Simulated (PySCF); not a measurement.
# S2 (sulfur dimer) at U-r2SCAN/cc-pVTZ

What is the vertical ionisation energy of S2 (sulfur dimer) at U-r2SCAN/cc-pVTZ? 

The results are computed with PySCF 2.14.0.

10 further runs of the same task are left out: 1 that didn't finish, 9 set aside as unsound or not needed. Runs told in other sessions of the task aren't counted.

**Experimental background.**

Reference works put the equilibrium bond length of gaseous S₂ at 1.889 Å [7] and, rounded, 1.89 Å [8]. The harmonic stretching constant is 725.68 cm⁻¹ for ³²S₂ [7], with 725.6 cm⁻¹ also tabulated [8]; both are harmonic constants, not observed fundamentals. For dissociation into two sulfur atoms, compilations give 102.6 kcal/mol at 298 K [4], a figure that recurs as the S–S bond energy [5], and a D₀ of 4.38 eV [6]. D₀ is counted from the lowest vibrational level to ground-state atoms. A well depth calculated without spin-orbit coupling should therefore exceed it by about 0.09 eV, half from zero-point energy and half from the spin-orbit splitting of the atoms. The compiled enthalpy of formation of the gas is 30.80 ± 0.2 kcal/mol at 0 K [1] and 31.02 kcal/mol at 298.15 K, the latter relative to rhombic sulfur [2]; a third table has 129.03 kJ/mol [3], which falls between them. These enthalpies involve the solid element as well as the molecule, so the dissociation energy is the more direct comparison for a molecular calculation.

The first ionisation energy is compiled as 9.36 eV [9] and 9.4 eV [8], while a photoelectron value of 9.38 eV is quoted from earlier work [10]. The compiled electron affinity is 1.66 eV [11]. Double ionisation was measured by electron-ion coincidence spectroscopy on an effusive vapour from heated HgS, with ion selection used to exclude mercury contamination [10]. Spectra taken at photon energies of 40.81 and 90 eV were very similar and place vertical double ionisation at 27.3 ± 0.8 eV, leading to the ¹Σg⁺ state formed by removing the two outermost πg electrons [10]. By comparison with calculations, the next two dication states were assigned as 1 ³Σu⁺, a weak shoulder with an energy of 28.8 ± 0.8 eV, and 1 ³Δu, a stronger peak near 30.0 ± 0.8 eV [10]. In the charge-separated channel, which yields S⁺ + S⁺, the most prominent feature lies at 30.9 ± 0.8 eV and was identified as 1 ³Πg [10]. The error ranges of neighbouring dication states overlap.

Sources

[1] a printed reference work, on enthalpies of formation of small gas molecules
[2] a printed reference work, on heats and free energies of formation of compounds
[3] a printed reference work, on thermochemical and exergy tables of inorganic chemicals
[4] a printed reference work, on bond dissociation energies of gaseous molecules
[5] a printed reference work, on lone pairs, electronegativity and diatomic bond energies
[6] a printed reference work, on spectroscopic constants of diatomic molecules
[7] a printed reference work, on spectroscopic constants of diatomic molecules
[8] a printed reference work, on atomic polarizabilities and spectroscopic constants of diatomic molecules
[9] a printed reference work, on ionic radii, ionisation potentials and electron affinities
[10] "An experimental and theoretical characterization of the electronic structure of doubly ionised disulfur" (2022, doi:10.1038/s41598-022-16327-8)
[11] a printed reference work, on molecular dipole moments, polarizabilities and electron affinities

This is context; the session makes no direct comparison.

## 1. Starting point

The species is S2 (2 atoms), meant as a triplet with charge 0. SMILES: `S=S`. Geometry: the measured bond length.

Bond lengths: S1–S2 1.889 Å.

## 2. A single-point energy at U-r2SCAN/cc-pVTZ

Input file job.py:

```python
from pyscf import gto, dft

molecule = gto.M(
    atom='''
S      0.000000     0.000000     0.000000
S      0.000000     0.000000     1.889200
''',
    basis='cc-pvtz',
    max_memory=1860,
    spin=2,
    verbose=4,
)

myscf = dft.UKS(molecule)
myscf.xc = 'r2scan'
myscf.grids.level = 5
myscf.conv_tol = 1e-10
myscf.kernel()
if not myscf.converged:
    myscf = myscf.newton().run(myscf.mo_coeff, myscf.mo_occ)

e_tot = myscf.e_tot
print('E(%s) = %.9f' % ('R2SCAN', e_tot))
```

Launch:

```bash
$ OMP_NUM_THREADS=1 python job.py
```

The log of the run:

```text
PySCF version 2.14.0

[INPUT] num. atoms = 2
[INPUT] num. electrons = 32
[INPUT] charge = 0
[INPUT] spin (= nelec alpha-beta = 2S) = 2
[INPUT] symmetry False subgroup None
[INPUT] Mole.unit = angstrom
[INPUT] Symbol           X                Y                Z      unit          X                Y                Z       unit  Magmom
[INPUT]  1 S      0.000000000000   0.000000000000   0.000000000000 AA    0.000000000000   0.000000000000   0.000000000000 Bohr   0.0
[INPUT]  2 S      0.000000000000   0.000000000000   1.889200000000 AA    0.000000000000   0.000000000000   3.570070594528 Bohr   0.0

nuclear repulsion = 71.7072655068389
number of shells = 18
number of NR pGTOs = 118
number of NR cGTOs = 68
basis = cc-pvtz
ecp = {}

[... 37 lines left out ...]
WARN: HOMO -0.212155610708923 >= LUMO -0.212155610708926
[... 38 lines left out ...]
converged SCF energy = -796.35245324657  <S^2> = 2.0103944  2S+1 = 3.0069216
E(R2SCAN) = -796.352453247
```

Wall time 23 s (1 thread of Arm Neoverse V1, shared host); peak memory 0.35 GiB.

## 3. The doublet cation

Input file run.py:

```python
from pyscf import gto, dft

system = gto.Mole()
system.atom = 'S 0.000000 0.000000 0.000000; S 0.000000 0.000000 1.889200'
system.verbose = 4
system.max_memory = 1860
system.charge = 1
system.spin = 1
system.basis = 'cc-pvtz'
system.build()

mf = dft.UKS(system, xc='r2scan')
mf.grids.level = 5
mf.conv_tol = 1e-10
mf.kernel()
if not mf.converged:
    mf = mf.newton().run(mf.mo_coeff, mf.mo_occ)

etot = mf.e_tot
print('E(%s) = %.9f' % ('R2SCAN', etot))
```

Launch:

```bash
$ OMP_NUM_THREADS=1 python run.py
```

The log of the run:

```text
PySCF version 2.14.0

[INPUT] num. atoms = 2
[INPUT] num. electrons = 31
[INPUT] charge = 1
[INPUT] spin (= nelec alpha-beta = 2S) = 1
[INPUT] symmetry False subgroup None
[INPUT] Mole.unit = angstrom
[INPUT] Symbol           X                Y                Z      unit          X                Y                Z       unit  Magmom
[INPUT]  1 S      0.000000000000   0.000000000000   0.000000000000 AA    0.000000000000   0.000000000000   0.000000000000 Bohr   0.0
[INPUT]  2 S      0.000000000000   0.000000000000   1.889200000000 AA    0.000000000000   0.000000000000   3.570070594528 Bohr   0.0

nuclear repulsion = 71.7072655068389
number of shells = 18
number of NR pGTOs = 118
number of NR cGTOs = 68
basis = cc-pvtz
ecp = {}

[... 35 lines left out ...]
[... the frontier-level lines of each cycle are left out ...]
[... 3 lines left out ...]
[... 38 lines left out ...]
converged SCF energy = -795.995988165173  <S^2> = 0.75565992  2S+1 = 2.0056519
E(R2SCAN) = -795.995988165
```

Wall time 15 s (1 thread of Arm Neoverse V1, shared host); peak memory 0.35 GiB.

## 4. What came out

At U-r2SCAN/cc-pVTZ:

```
                                          quantity          value
                          triplet S2: total energy  -796.35245 Eh
                         triplet S2: dipole moment         0.00 D
    triplet S2: HOMO energy (highest over α and β)       -6.15 eV
     triplet S2: LUMO energy (lowest over α and β)       -4.26 eV
                                  triplet S2: ⟨S²⟩          2.010
                      doublet cation: total energy  -795.99599 Eh
doublet cation: HOMO energy (highest over α and β)      -13.61 eV
 doublet cation: LUMO energy (lowest over α and β)      -13.23 eV
                              doublet cation: ⟨S²⟩          0.756
vertical ionisation energy (to the doublet cation)       9.700 eV
```

In words: The vertical ionisation energy comes to 9.70 eV (224 kcal/mol).
